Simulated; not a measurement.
**Ru (hcp): from the first guess to the electronic structure**

Task: find the zero-pressure cell of Ru (hcp) and describe its electrons. The run doesn't test whether this is the element's stable form.

Program: an electronic-structure code. Level of theory: DFT LDA, scalar-relativistic, plane waves, PAW. These are calculated values, not measurements.

## (1) The starting structure

The structure is hexagonal, space group P6_3/mmc (No. 194). Conventional cell: a = 2.700 Å, b = 2.700 Å, c = 4.277 Å, α = 90.00°, β = 90.00°, γ = 120.00°. Ru (site symmetry -6m2) is surrounded by 12 Ru at 2.65 to 2.70 Å.

Coordinates:

```
Ru
1.0
     2.70000    0.00000    0.00000
    -1.35000    2.33827    0.00000
     0.00000    0.00000    4.27680
Ru
2
Cartesian
  0.0000 1.5588 3.2076
  1.3500 0.7794 1.0692
```

## (2) Relaxing cell and atoms

input.yaml

```yaml
crystal:
  lattice:
    - [2.7, 0.0, 0.0]
    - [-1.35, 2.3382685902, 0.0]
    - [0.0, 0.0, 4.2768]
  atoms:
    - { symbol: Ru, position: [0.3333333333, 0.6666666667, 0.75] }
    - { symbol: Ru, position: [0.6666666667, 0.3333333333, 0.25] }
basis:
  ecutwfc: 420
  ecutrho_ratio: 4
kpoints:
  mp_grid: { grid: [18, 18, 10] }
hamiltonian:
  xc: lda
scf:
  occupations: { method: gaussian, width: 0.05 }
output:
  forces: true
  stress: true
  eigenvalues: true
relax:
  f_tol: 0.01
  max_steps: 60
  cell: { stress_tol: 0.15 }
```

The runs that follow: Bands and density of states at the final cell.

Before running it: what results should come out? Wanted: space group; conventional cell; volume; pressure; gap; states at the Fermi level.

**Answer**, as computed:

| quantity | value |
| --- | --- |
| space group | P6_3/mmc (No. 194) |
| conventional cell | a = 2.674 Å, b = 2.674 Å, c = 4.227 Å, α = 90.00°, β = 90.00°, γ = 120.00° |
| volume | 13.084 Å³/atom |
| pressure | -0.02 GPa |
| gap | none (metal) |
| states at the Fermi level | 1.6 per eV per cell |

In words: Over the one relaxation shown the cell moved from 13.50 to 13.08 Å³/atom, a change of -3.1 %, where the pressure is zero within 0.02 GPa. There is no gap at this level of theory; the largest share of the states at the Fermi level is Ru 4d (96 % of the projected weight). A measured lattice constant a of Ru is 2.706 Å (quoted in “A solution for 4-propylguaiacol hydrodeoxygenation without ring saturation”, 2024, pmc:11283461); the calculated 2.674 Å misses it by -1.2 %. The calculation is for 0 K without zero-point motion. Against the measured lattice constant c of Ru, 4.28168 Å (293.15 K; a printed reference work, data compilation), the calculated 4.227 Å is off by -1.3 %.

**Sources of the measured values.**

From “A solution for 4-propylguaiacol hydrodeoxygenation without ring saturation”, 2024, pmc:11283461, for a bulk crystal of Ru: lattice constant a 2.706 Å.

A printed reference work, data compilation reports, for a bulk crystal of Ru at 293.15 K: lattice constant c 4.28168 Å.

Wall time of the runs with 2 atoms in the input: LDA single point, 12 s; LDA cell relaxation, 13 s. They ran on 4 threads (processor not recorded). Each time covers all that its run computed. The program was a development build.
